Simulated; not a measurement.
# HS radical: from a rough start to a minimum

Aim: relax HS radical from a cheap starting geometry, then compute its harmonic vibrations to see whether it is a minimum and to get the zero-point energy and entropy, and look at its orbitals and charge.

Program: an electronic-structure code, Gaussian basis. Level of theory: UKS PBE0-D4/def2-TZVP. These are calculated values, not measurements.

Levels to be run: relaxation at PBE0-D4/def2-TZVP; harmonic vibrations at the same level; a single point in def2-TZVPP for the fields.

## (1) Starting geometry

SMILES `[SH]`, 2 atoms, charge 0, spin multiplicity 2.

Atoms are counted from 1 here; the program's logs count them from 0.

Bond lengths: S1–H2 1.330 Å.

The start is a GFN2-xTB geometry.

## (2) Optimising with PBE0-D4/def2-TZVP

in.yaml

```yaml
crystal:
  periodic: [false, false, false]
  atoms:
    - {symbol: S, position_ang: [0.568010, -0.185670, 0.292090]}
    - {symbol: H, position_ang: [-0.568010, 0.185670, -0.292090]}
basis:
  gaussian: {orbitals: def2-TZVP}
magnetization: {spin_polarized: true, initial_magnetization: 1}
hamiltonian: {xc: pbe0, dispersion: d4}
relax: {f_tol: 0.005, max_steps: 150}
```

Started as:

```console
$ dft run in.yaml --threads 2 --pin off --events-out ev --progress --plain --max-ram 32768MiB --backend cpu
```

The runs that follow: Vibrations by finite differences; Orbitals, density and potential.

Q: Predict the results of all the runs planned. Wanted: point group; shift from the start; total energy; dispersion term; dipole moment; wavenumber; zero-point energy; HOMO, LUMO.

As calculated:

| quantity | value |
| --- | --- |
| point group | C∞v |
| steps | 3 |
| shift from the start (rms) | 0.008 Å |
| total energy | -10846.7953 eV |
| dispersion term | -5 meV |
| dipole moment | 0.90 D |
| wavenumber | 2705 cm⁻¹ |
| zero-point energy | 16.2 kJ/mol |
| entropy at 298.15 K | 197.9 J/(mol K) |
| HOMO, LUMO (alpha spin) | -7.80, 0.57 eV |

The atoms moved 0.008 Å (rms) from the start; S1–H2 went from 1.330 to 1.346 Å. No mode is imaginary: a true minimum at this level. The stiffest mode, 2705 cm⁻¹, is an S–H stretch. Harmonic hybrid wavenumbers usually lie a few per cent above measured fundamentals. The largest Mulliken charge, -0.17 e, sits on S1. The alpha HOMO lies mostly on S1 88 %; H2 12 % and the LUMO on H2 55 %; S1 45 %. The unpaired spin sits mainly on S1 89 %; H2 11 %.

**Sources of the measured values.**

HS is a diatomic radical with a single S–H σ bond and an unpaired electron in a π orbital that is essentially a sulfur 3p lone-pair orbital. All values here are taken from reference works.

The ground-state bond length is 1.341 Å [9], in line with the usual equilibrium distance. The harmonic frequency of the same state is 2697.0 cm⁻¹ [9]; this is an older value, and later measurements run from about the same figure to some 15 cm⁻¹ above it. The bond dissociation energy D₀ is given as 3.53 eV [8], which is low against the usual value of about 3.6 eV. As a D₀, it is smaller than the well depth of a calculated potential curve by the zero-point energy, about 0.17 eV.

The bond is only weakly polar, with a dipole moment of 0.758 D [7].

Removing an electron from the π shell takes 10.4219 ± 0.0004 eV [4]. Adding one fills that shell and gives closed-shell HS⁻; the electron affinity is listed as 2.319 ± 0.01 eV [5] and as 2.314 eV [6], a difference that lies within the uncertainty of the first.

For the gas-phase enthalpy of formation, the values are 143.0 ± 0.8 kJ/mol at 298 K [3], 138.5 ± 8 kJ/mol at 298 K [2] and 145 ± 20 kJ/mol [1]. They span 6.5 kJ/mol and agree within their uncertainties, the first being much the most tightly bounded.

Sources

[1] a printed reference work, on thermochemical and electrochemical data tables
[2] a printed reference work, on heats of formation of free radicals
[3] a printed reference work, on enthalpies of formation of free radicals
[4] a printed reference work, on ionisation energies of gas-phase atoms and small molecules
[5] a printed reference work, on electron affinities from negative-ion charge transfer reactions
[6] a printed reference work, on electron affinities and ionization of atoms and molecules
[7] a printed reference work, on electric dipole moments of small molecules
[8] a printed reference work, on spectroscopic constants of diatomic molecules
[9] a printed reference work, on ab initio calculations of small molecule properties

From Liu, Meijer, Perez-Rios, Phys. Chem. Chem. Phys. 22 (2020) 24191, for the gas of HS: dipole moment 0.758 D.

Wall times with 2 atoms in the input: PBE0-D4/def2-TZVPP single point, 1 s; PBE0-D4/def2-TZVP relaxation, 1.9 s; PBE0-D4/def2-TZVP vibrational analysis, 3.9 s. They ran on 2 threads of AMD EPYC 7R13. The times give a sense of scale, and aren't a controlled comparison. The hosts were shared, so the times are rough. The program was a development build.
